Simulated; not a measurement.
**SiF2: one molecule under many settings**

Aim: run SiF2 under a spread of inputs, and see what each costs and gives.

Computed with an electronic-structure code, Gaussian basis. Level: the settings change from run to run.

**Experimental background.**

The species is the free difluorosilylene molecule, with a singlet ground state, X ¹A₁. All values are taken from reference works.

Geometry offers the most direct comparison. Microwave spectroscopy gives an equilibrium Si–F distance of 1.590 Å and an equilibrium F–Si–F angle of 100.8° [5], which correspond to the minimum of a calculated potential surface. The effective r₀ angle is 101.0° [4]. The rotational constants A₀ = 1.021, B₀ = 0.294 and C₀ = 0.228 cm⁻¹ [4] belong to the ground vibrational level, so constants computed from a static geometry differ from them by vibrational averaging.

For the gas, the symmetric stretch is given as 853 cm⁻¹ and the bend as 344 cm⁻¹ [3]. A second compilation puts the bend at 345 cm⁻¹, listed with matrix data but possibly from gas-phase work, and the symmetric and antisymmetric stretches of the matrix-isolated molecule at 851.5 and 864.6 cm⁻¹ [2]. These are observed fundamentals. Harmonic frequencies should lie above them, by roughly 10 cm⁻¹ for the stretches and less for the bend. The matrix values also contain a shift due to the host, which a calculation on the free molecule leaves out.

The electric dipole moment of the singlet is 1.23 ± 0.02 D [1].

Two excited states have r₀ structures from electronic spectroscopy. The triplet ³B₁ has a bond length of 1.586 Å and an angle of 113.1°, and the singlet ¹B₁ has 1.601 Å and 115.9° [3]. The origin T₀₀ of the triplet lies 26319.478 cm⁻¹ above the ground state [3]. It connects the lowest vibrational levels of the two states, so its counterpart is the adiabatic energy difference corrected for the change in zero-point energy, not the vertical excitation energy. The singlet A ¹B₁ is excited from the ground state at 225 nm in laser-induced fluorescence on fluorine-containing plasmas [6]. That wavelength marks a vibronic transition and is likewise no measure of the vertical energy.

The enthalpy of formation is much less settled. The values for the gas are −638 ± 6 kJ/mol at 298 K [9], −619 ± 17 kJ/mol from tensimetric work [7], −587.85 kJ/mol [8] and −582 kJ/mol from transpiration measurements [7]. The first two agree within their uncertainties. The last two are older values and carry less weight. With 56 kJ/mol between the extremes, the set can expose a gross error in a computed enthalpy but cannot rank good methods.

The first ionisation energy of 11.29 ± 0.1 eV, from retarding-potential-difference electron impact [10], is an old threshold. Later values are lower, near 10.8 eV, and it is a poor target for calculation.

Sources

[1] a printed reference work, on gas-phase electric dipole moments of inorganic molecules
[2] a printed reference work, on vibrational frequencies of triatomic metal halides
[3] a printed reference work, on spectroscopy of triatomic heavy carbene analogs
[4] a printed reference work, on rotational constants and geometry of small molecules
[5] a printed reference work, on gas-phase molecular structures of inorganic molecules
[6] a printed reference work, on laser-induced fluorescence detection of plasma species
[7] a printed reference work, on structures and heats of formation of silylenes
[8] a printed reference work, on thermochemical and exergy tables of inorganic chemicals
[9] a printed reference work, on enthalpies of formation of free radicals
[10] a printed reference work, on ionization and appearance potentials of silicon compounds

The runs below aren't set against these values.

## 1. The relaxed structure

The geometry comes from an earlier relaxation with PBE0-D4 in a triple-zeta def2 set; it is a stationary point.

SMILES `F[Si]F`, 3 atoms, charge 0, spin multiplicity 1.

Atoms are counted from 1 here; the program's logs count them from 0.

Bond lengths: F1–Si2 1.601 Å, Si2–F3 1.601 Å. Angles: F1–Si2–F3 100.6°.

## 2. r2SCANh/def2-SVPD

This run has atoms shaken by 0.08 Å, density fitting with def2-universal-jkfit, D3(BJ) dispersion.

Contents of in.yaml:

```yaml
crystal:
  periodic: [false, false, false]
  atoms:
    - {symbol: F, position_ang: [0.127964, 1.321632, 0.349544]}
    - {symbol: Si, position_ang: [-0.672338, -0.008846, -0.486862]}
    - {symbol: F, position_ang: [0.376817, -1.218445, 0.087425]}
basis:
  gaussian: {orbitals: def2-SVPD, fitting: {mean_field: def2-universal-jkfit}}
hamiltonian: {xc: {name: r2SCANh}, dispersion: d3bj}
output: {forces: true}
```

The run is started by

```sh
> dft run in.yaml --threads 2 --pin off --events-out ev --progress --plain --max-ram 32768MiB --backend cpu
```

Standard output:

```text
Warning: the engine holds no damping parameters fitted to this dispersion correction and functional, so the run takes those fitted to r2scanh beside the three-body term, which d3bj leaves out (hamiltonian.dispersion, under Limitations)
Functional definition: r2SCANh
  name "r2SCANh"
  cite "Bursch, Neugebauer, Ehlert & Grimme, J. Chem. Phys. 156, 134105 (2022) doi:10.1063/5.0086040"
  cite "Furness, Kaplan, Ning, Perdew & Sun, J. Phys. Chem. Lett. 11, 8208 (2020) doi:10.1021/acs.jpclett.0c02405"
  cite "Furness, Kaplan, Ning, Perdew & Sun, J. Phys. Chem. Lett. 11, 9248 (2020) doi:10.1021/acs.jpclett.0c03077"
  parent r2scan
  parameter a = 0.1
  parameter k0 = 0.174
  parameter k1 = 0.065
  parameter a1 = 4.9479
  exchange = (1 - a)*r2scan_x(k0 = k0, k1 = k1, a1 = a1) + a*exact_x
  correlation = r2scan_c
282 factors; integrals over basis functions are off by at most 2.2e-1 eV
mean field evaluation 1: about -13299.6931 eV, gradient 4.8e1 eV
mean field evaluation 2: about -13280.6311 eV, gradient 1.2e2 eV
mean field evaluation 4: about -13303.4142 eV, gradient 7.2e0 eV
mean field evaluation 8: about -13303.4989 eV, gradient 6.6e-3 eV
mean field -13303.49892992 eV, -488.8945682392 hartree, gradient 3.7e-5 eV, S^2 0.000000; 0 other end points of the search recorded, 0 dependent functions left out
the calculation of the forces begins
reference -13303.49893980 eV, -488.8945686021 hartree; 16, 16 occupied and 54, 54 virtual orbitals, 282 factors
Total energy: -13303.50629946 eV, -488.8948390647 hartree
Atom 0 at     0.127964     1.321632     0.349544 Å, force    -1.309710    -1.896029    -1.319059 eV/Å
Atom 1 at    -0.672338    -0.008846    -0.486862 Å, force     2.423907     0.826034     1.966887 eV/Å
Atom 2 at     0.376817    -1.218445     0.087425 Å, force    -1.114197     1.069994    -0.647828 eV/Å
Dipole moment:    -0.367709    -0.073000    -0.289131 e Å
```

It took 1.4 s on 2 threads, shared host.

Largest force 3.229 eV/Å, dipole 2.27 D.

## 3. SVWN5/aug-cc-pVDZ

Set apart from the defaults: finite nuclei, high accuracy.

Contents of in.yaml:

```yaml
crystal:
  periodic: [false, false, false]
  atoms:
    - {symbol: F, position_ang: [0.166332, 1.246764, 0.229357]}
    - {symbol: Si, position_ang: [-0.594911, -0.046399, -0.330074]}
    - {symbol: F, position_ang: [0.428580, -1.200354, 0.100717]}
basis:
  gaussian: {orbitals: aug-cc-pVDZ, nuclear_model: gaussian}
hamiltonian: {xc: {name: SVWN5}}
accuracy: high
output: {forces: true}
```

Same command.

Standard output, cut to the lines that bear on the results:

```text
Functional definition: SVWN5
  name "SVWN5"
  cite "Dirac, Proc. Camb. Phil. Soc. 26, 376 (1930) doi:10.1017/S0305004100016108"
  cite "Slater, Phys. Rev. 81, 385 (1951) doi:10.1103/PhysRev.81.385"
  cite "Vosko, Wilk & Nusair, Can. J. Phys. 58, 1200 (1980) doi:10.1139/p80-159"
[...]
1426 factors; integrals over basis functions are off by at most 3.2e-9 eV
[...]
mean field -13248.44893867 eV, -486.8715183750 hartree, gradient 1.8e-8 eV, S^2 0.000000; 0 other end points of the search recorded, 0 dependent functions left out
[...]
reference -13248.44894296 eV, -486.8715185324 hartree; 16, 16 occupied and 57, 57 virtual orbitals, 1426 factors
Total energy: -13248.44894296 eV, -486.8715185324 hartree
Atom 0 at     0.166332     1.246764     0.229357 Å, force     0.826285     1.246375     0.589756 eV/Å
Atom 1 at    -0.594911    -0.046399    -0.330074 Å, force    -1.903794    -0.148495    -1.056280 eV/Å
Atom 2 at     0.428580    -1.200354     0.100717 Å, force     1.077509    -1.097879     0.466524 eV/Å
Dipole moment:    -0.199291    -0.015545    -0.110572 e Å
```

It took 2.3 s on 2 threads, shared host.

Largest force 2.182 eV/Å, dipole 1.10 D.

## 4. SVWN5/ANO-RCC-VTZP

Options: the search for lower states set to light.

in.yaml, as its differences from that of step 3:

```diff
@@ -7,5 +7,5 @@
 basis:
-  gaussian: {orbitals: aug-cc-pVDZ, nuclear_model: gaussian}
+  gaussian: {orbitals: ANO-RCC-VTZP}
 hamiltonian: {xc: {name: SVWN5}}
-accuracy: high
+scf: {lower_state_search: light}
 output: {forces: true}
```

Launched as before.

Standard output, cut to the lines that bear on the results:

```text
Functional definition: SVWN5
  name "SVWN5"
  cite "Dirac, Proc. Camb. Phil. Soc. 26, 376 (1930) doi:10.1017/S0305004100016108"
  cite "Slater, Phys. Rev. 81, 385 (1951) doi:10.1103/PhysRev.81.385"
  cite "Vosko, Wilk & Nusair, Can. J. Phys. 58, 1200 (1980) doi:10.1139/p80-159"
[...]
767 factors; their error is unknown
[...]
mean field -13272.30847324 eV, -487.7483400979 hartree, gradient 3.0e-5 eV, S^2 0.000000; 0 other end points of the search recorded, 0 dependent functions left out
[...]
reference -13272.30851972 eV, -487.7483418058 hartree; 16, 16 occupied and 78, 78 virtual orbitals, 767 factors
Total energy: -13272.30851972 eV, -487.7483418058 hartree
Relativity: scalar
Atom 0 at     0.166332     1.246764     0.229357 Å, force     0.153507     0.208418     0.106995 eV/Å
Atom 1 at    -0.594911    -0.046399    -0.330074 Å, force    -0.348770    -0.027204    -0.193508 eV/Å
Atom 2 at     0.428580    -1.200354     0.100717 Å, force     0.195262    -0.181214     0.086513 eV/Å
Dipole moment:    -0.204435    -0.015946    -0.113427 e Å
```

Wall time 1.4 s (2 threads, shared host).

Largest force 0.400 eV/Å, dipole 1.13 D.

## 5. B97M-V/6-31G

Options: unrestricted orbitals, atoms shaken by 0.03 Å, relativity set to none.

Contents of in.yaml:

```yaml
crystal:
  periodic: [false, false, false]
  atoms:
    - {symbol: F, position_ang: [0.179903, 1.236413, 0.216037]}
    - {symbol: Si, position_ang: [-0.603185, -0.007351, -0.373342]}
    - {symbol: F, position_ang: [0.395658, -1.144775, 0.142779]}
basis:
  gaussian: {orbitals: 6-31G}
magnetization: {spin_polarized: true, initial_magnetization: 0}
hamiltonian: {xc: {name: B97M-V}, pseudopotentials: {relativity: none}}
```

The command is unchanged.

Standard output, cut to the lines that bear on the results:

```text
Functional definition: B97M-V
  name "B97M-V"
  cite "Mardirossian & Head-Gordon, J. Chem. Phys. 142, 074111 (2015) doi:10.1063/1.4907719"
  cite "Becke, J. Chem. Phys. 107, 8554 (1997) doi:10.1063/1.475007"
  cite "Vydrov & Van Voorhis, J. Chem. Phys. 133, 244103 (2010) doi:10.1063/1.3521275"
  # Of w^i u^j: cxij and so on, Table III.
[...]
  gx(w, u) = cx00 + cx01*u + cx02*u^2 + (cx10 + cx11*u)*w
  gss(w, u) = css00 + css02*u^2 + css10*w + (css32*w^3 + css42*w^4)*u^2
  gos(w, u) = cos00 + cos01*u + cos03*u^3 + cos10*w + cos32*w^3*u^2
[...]
      + integral(e_c_pw_mod_opposite_spin*gos(b97_w_opposite, b97_u_opposite)) + vv10(b, c)
292 factors; integrals over basis functions are off by at most 1.4e-4 eV
[...]
mean field -13306.45126164 eV, -489.0030644286 hartree, gradient 4.1e-5 eV, S^2 0.000000; 0 other end points of the search recorded, 0 dependent functions left out
reference -13306.45130041 eV, -489.0030658534 hartree; 16, 16 occupied and 15, 15 virtual orbitals, 292 factors
Total energy: -13306.45130041 eV, -489.0030658534 hartree
```

Run time: 1.7 s. Hardware: 2 threads, shared host.

⟨S²⟩ 0.000.

## 6. revPBE0/pcseg-2

Set apart from the defaults: charge -1, multiplicity 2.

Contents of in.yaml:

```yaml
crystal:
  periodic: [false, false, false]
  atoms:
    - {symbol: F, position_ang: [0.166332, 1.246764, 0.229357]}
    - {symbol: Si, position_ang: [-0.594911, -0.046399, -0.330074]}
    - {symbol: F, position_ang: [0.428580, -1.200354, 0.100717]}
basis:
  gaussian: {orbitals: pcseg-2}
total_charge: -1
magnetization: {spin_polarized: true, initial_magnetization: 1}
hamiltonian: {xc: {name: revPBE0}}
```

Launched as before.

Standard output, cut to the lines that bear on the results:

```text
Functional definition: revPBE0
  name "revPBE0"
  cite "Zhang & Yang, Phys. Rev. Lett. 80, 890 (1998) doi:10.1103/PhysRevLett.80.890"
  cite "Adamo & Barone, J. Chem. Phys. 110, 6158 (1999) doi:10.1063/1.478522"
  cite "Perdew, Burke & Ernzerhof, Phys. Rev. Lett. 77, 3865 (1996) doi:10.1103/PhysRevLett.77.3865"
[...]
605 factors; their error is unknown
[...]
mean field -13312.22862868 eV, -489.2153787512 hartree, gradient 1.8e-5 eV, S^2 0.757067; 0 other end points of the search recorded, 0 dependent functions left out
reference -13312.22866079 eV, -489.2153799315 hartree; 17, 16 occupied and 77, 78 virtual orbitals, 605 factors
Total energy: -13312.22866079 eV, -489.2153799315 hartree
```

It took 1.7 s on 2 threads, shared host.

⟨S²⟩ 0.757.

## 7. wPBEh/6-31G

Set apart from the defaults: atoms shaken by 0.15 Å.

Contents of in.yaml:

```yaml
crystal:
  periodic: [false, false, false]
  atoms:
    - {symbol: F, position_ang: [0.124757, 1.027450, 0.096184]}
    - {symbol: Si, position_ang: [-0.593735, -0.091444, -0.300227]}
    - {symbol: F, position_ang: [0.353804, -1.104267, 0.106714]}
basis:
  gaussian: {orbitals: 6-31G}
hamiltonian: {xc: {name: wPBEh}}
output: {forces: true}
```

Launched as before.

Standard output, cut to the lines that bear on the results:

```text
Functional definition: wPBEh
  name "wPBEh"
  cite "Heyd, Scuseria & Ernzerhof, J. Chem. Phys. 118, 8207 (2003) doi:10.1063/1.1564060"
  cite "Krukau, Vydrov, Izmaylov & Scuseria, J. Chem. Phys. 125, 224106 (2006) doi:10.1063/1.2404663"
  cite "Heyd & Scuseria, J. Chem. Phys. 120, 7274 (2004) doi:10.1063/1.1668634"
  cite "Ernzerhof & Perdew, J. Chem. Phys. 109, 3313 (1998) doi:10.1063/1.476928"
  cite "Perdew, Burke & Ernzerhof, Phys. Rev. Lett. 77, 3865 (1996) doi:10.1103/PhysRevLett.77.3865"
  parent pbe
[...]
296 factors; integrals over basis functions are off by at most 1.2e-4 eV
46 factors; integrals over basis functions are off by at most 3.4e-7 eV
[...]
mean field -13299.38795279 eV, -488.7434926162 hartree, gradient 4.5e-5 eV, S^2 0.000000; 0 other end points of the search recorded, 0 dependent functions left out
[...]
reference -13299.38797907 eV, -488.7434935819 hartree; 16, 16 occupied and 15, 15 virtual orbitals, 296 factors
Total energy: -13299.38797907 eV, -488.7434935819 hartree
Atom 0 at     0.124757     1.027450     0.096184 Å, force     9.804511    16.518172     5.467588 eV/Å
Atom 1 at    -0.593735    -0.091444    -0.300227 Å, force   -18.543065    -6.229867    -9.176432 eV/Å
Atom 2 at     0.353804    -1.104267     0.106714 Å, force     8.738554   -10.288305     3.708843 eV/Å
Dipole moment:    -0.151303     0.021753    -0.071496 e Å
```

Run time: 0.81 s. Hardware: 2 threads, shared host.

Largest force 21.607 eV/Å, dipole 0.81 D.

## 8. PBE0-DH/def2-mTZVP

This run has charge -1, multiplicity 2, atoms shaken by 0.08 Å.

Contents of in.yaml:

```yaml
crystal:
  periodic: [false, false, false]
  atoms:
    - {symbol: F, position_ang: [0.295461, 1.201623, 0.349936]}
    - {symbol: Si, position_ang: [-0.576218, -0.075600, -0.429306]}
    - {symbol: F, position_ang: [0.446245, -1.251037, 0.251856]}
basis:
  gaussian: {orbitals: def2-mTZVP}
total_charge: -1
magnetization: {spin_polarized: true, initial_magnetization: 1}
hamiltonian: {xc: {name: PBE0-DH}}
output: {forces: true}
```

The command is unchanged.

Standard output, cut to the lines that bear on the results:

```text
Functional definition: PBE0-DH
  name "PBE0-DH"
  cite "Brémond & Adamo, J. Chem. Phys. 135, 024106 (2011) doi:10.1063/1.3604569"
  cite "Perdew, Burke & Ernzerhof, Phys. Rev. Lett. 77, 3865 (1996) doi:10.1103/PhysRevLett.77.3865"
[...]
475 factors; integrals over basis functions are off by at most 1.3e-3 eV
[...]
mean field -13304.52858654 eV, -488.9324074221 hartree, gradient 6.0e-6 eV, S^2 0.758144; 0 other end points of the search recorded, 0 dependent functions left out
7 core orbitals not correlated: weight in the atoms' cores, before any rotation towards them, 1.000 or more for the frozen orbitals, at most 0.000 for the correlated occupied ones
reference -13304.52860127 eV, -488.9324079634 hartree; 10, 9 occupied and 43, 44 virtual orbitals, 475 factors
second order -15.80539573 eV of doubles, -0.00000000 eV of singles
[...]
Total energy: -13306.50427574 eV, -489.0050126609 hartree
Atom 0 at     0.295461     1.201623     0.349936 Å, force    -0.571706    -0.289176    -0.463303 eV/Å
Atom 1 at    -0.576218    -0.075600    -0.429306 Å, force     0.896127     0.383841     0.720162 eV/Å
Atom 2 at     0.446245    -1.251037     0.251856 Å, force    -0.324421    -0.094665    -0.256859 eV/Å
Dipole moment:     0.086597    -0.024162     0.064257 e Å
```

Run time: 3.2 s. Hardware: 2 threads, shared host.

Largest force 1.212 eV/Å, ⟨S²⟩ 0.758.

## 9. wB97M-V/pcseg-2

Options: charge +1, multiplicity 2, atoms shaken by 0.08 Å, a point charge of -1.00 e beside it, high accuracy, the search for lower states set to off.

Contents of in.yaml:

```yaml
crystal:
  periodic: [false, false, false]
  atoms:
    - {symbol: F, position_ang: [0.254810, 1.387068, 0.191905]}
    - {symbol: Si, position_ang: [-0.687008, -0.130304, -0.398320]}
    - {symbol: F, position_ang: [0.516330, -1.243869, 0.122190]}
basis:
  gaussian: {orbitals: pcseg-2, point_charges: [{charge: -1.00, position_ang: [3.518, 0.781, -0.623]}]}
total_charge: 1
magnetization: {spin_polarized: true, initial_magnetization: 1}
hamiltonian: {xc: {name: wB97M-V}}
accuracy: high
scf: {lower_state_search: off}
```

The command is unchanged.

Standard output, cut to the lines that bear on the results:

```text
Functional definition: wB97M-V
  name "wB97M-V"
  cite "Mardirossian & Head-Gordon, J. Chem. Phys. 144, 214110 (2016) doi:10.1063/1.4952647"
  cite "Becke, J. Chem. Phys. 107, 8554 (1997) doi:10.1063/1.475007"
  cite "Vydrov & Van Voorhis, J. Chem. Phys. 133, 244103 (2010) doi:10.1063/1.3521275"
  # Of w^i u^j: cxij and so on, Table III.
[...]
  gx(w, u) = 1 - cx + cx01*u + cx10*w
  gss(w, u) = css00 + css04*u^4 + css10*w + css20*w^2 + css43*w^4*u^3
  gos(w, u) = cos00 + cos10*w + (cos20 + cos21*u)*w^2 + (cos60 + cos61*u)*w^6
[...]
      + integral(e_c_pw_mod_opposite_spin*gos(b97_w_opposite, b97_u_opposite)) + vv10(b, c)
[...]
1500 factors; integrals over basis functions are off by at most 3.7e-9 eV
247 factors; integrals over basis functions are off by at most 1.3e-9 eV
[...]
mean field -13305.12793403 eV, -488.9544330359 hartree, gradient 7.1e-8 eV, S^2 0.764474; 0 other end points of the search recorded, 0 dependent functions left out
reference -13305.12793757 eV, -488.9544331661 hartree; 16, 15 occupied and 78, 79 virtual orbitals, 1500 factors
Total energy: -13305.12793757 eV, -488.9544331661 hartree
Checks for a lower state left out: stability, starts, cluster_reference, orbital_swaps, neighbouring_geometries, increment
```

Run time: 21 s. Hardware: 2 threads, shared host.

⟨S²⟩ 0.764.

## 10. B2GP-PLYP/ANO-RCC-VTZP

Contents of in.yaml:

```yaml
crystal:
  periodic: [false, false, false]
  atoms:
    - {symbol: F, position_ang: [0.166332, 1.246764, 0.229357]}
    - {symbol: Si, position_ang: [-0.594911, -0.046399, -0.330074]}
    - {symbol: F, position_ang: [0.428580, -1.200354, 0.100717]}
basis:
  gaussian: {orbitals: ANO-RCC-VTZP}
hamiltonian: {xc: {name: B2GP-PLYP}}
output: {forces: true}
```

The command is unchanged.

Standard output, cut to the lines that bear on the results:

```text
Functional definition: B2GP-PLYP
  name "B2GP-PLYP"
  cite "Karton, Tarnopolsky, Lamère, Schatz & Martin, J. Phys. Chem. A 112, 12868 (2008) doi:10.1021/jp801805p"
  cite "Becke, Phys. Rev. A 38, 3098 (1988) doi:10.1103/PhysRevA.38.3098"
  cite "Lee, Yang & Parr, Phys. Rev. B 37, 785 (1988) doi:10.1103/PhysRevB.37.785"
[...]
581 factors; integrals over basis functions are off by at most 7.3e-4 eV
[...]
mean field -13323.56325385 eV, -489.6319185435 hartree, gradient 3.5e-6 eV, S^2 0.000000; 0 other end points of the search recorded, 0 dependent functions left out
7 core orbitals not correlated: weight in the atoms' cores, before any rotation towards them, 1.000 or more for the frozen orbitals, at most 0.000 for the correlated occupied ones
reference -13323.56336134 eV, -489.6319224937 hartree; 9, 9 occupied and 78, 78 virtual orbitals, 581 factors
second order -18.62830706 eV of doubles, -0.00000000 eV of singles
[...]
Total energy: -13330.26955188 eV, -489.8783704505 hartree
Relativity: scalar
Atom 0 at     0.166332     1.246764     0.229357 Å, force     0.124230     0.199671     0.090033 eV/Å
Atom 1 at    -0.594911    -0.046399    -0.330074 Å, force    -0.288842    -0.022530    -0.160258 eV/Å
Atom 2 at     0.428580    -1.200354     0.100717 Å, force     0.164612    -0.177142     0.070225 eV/Å
Dipole moment:    -0.215121    -0.016779    -0.119356 e Å
```

Wall time 6.5 s (2 threads, shared host).

Largest force 0.331 eV/Å, dipole 1.18 D.

## 11. All runs side by side

| level | charge | multiplicity | geometry | functions | energy (eV) | time |
| --- | --- | --- | --- | --- | --- | --- |
| r2SCANh/def2-SVPD | 0 | 1 | shaken | 70 | -13303.506 | 1.4 s |
| SVWN5/aug-cc-pVDZ | 0 | 1 | relaxed | 73 | -13248.449 | 2.3 s |
| SVWN5/ANO-RCC-VTZP | 0 | 1 | relaxed | 94 | -13272.309 | 1.4 s |
| B97M-V/6-31G | 0 | 1 | shaken | 31 | -13306.451 | 1.7 s |
| revPBE0/pcseg-2 | -1 | 2 | relaxed | 94 | -13312.229 | 1.7 s |
| wPBEh/6-31G | 0 | 1 | shaken | 31 | -13299.388 | 0.81 s |
| PBE0-DH/def2-mTZVP | -1 | 2 | shaken | 60 | -13306.504 | 3.2 s |
| wB97M-V/pcseg-2 | 1 | 2 | shaken, point charge | 94 | -13305.128 | 21 s |
| B2GP-PLYP/ANO-RCC-VTZP | 0 | 1 | relaxed | 94 | -13330.270 | 6.5 s |

## 12. Results

```
                                         quantity                  value
                                             runs                      9
                                         quickest    wPBEh/6-31G, 0.81 s
                                          slowest  wB97M-V/pcseg-2, 21 s
spread of total energies, same state and geometry                81.8 eV
                  dipole, same state and geometry         1.10 to 1.18 D
```

In words: wB97M-V/pcseg-2 took 26 times as long as wPBEh/6-31G. The jobs differ in tasks and options as well as level. The totals spread over 82 eV; they can't be compared across methods or bases. Some of these runs are scalar-relativistic and others not, which shifts the totals of all-electron atoms past neon by eV; core potentials, where a basis has them, take the core out of the total altogether. At the PBE0-D4/def2-TZVP geometry and in the same state, runs without warnings or point charges leave forces up to 2.18 eV/Å (SVWN5/aug-cc-pVDZ), against 21.6 eV/Å where the atoms were moved. At that geometry and state the dipole changes by 8 % between the lowest and highest value.
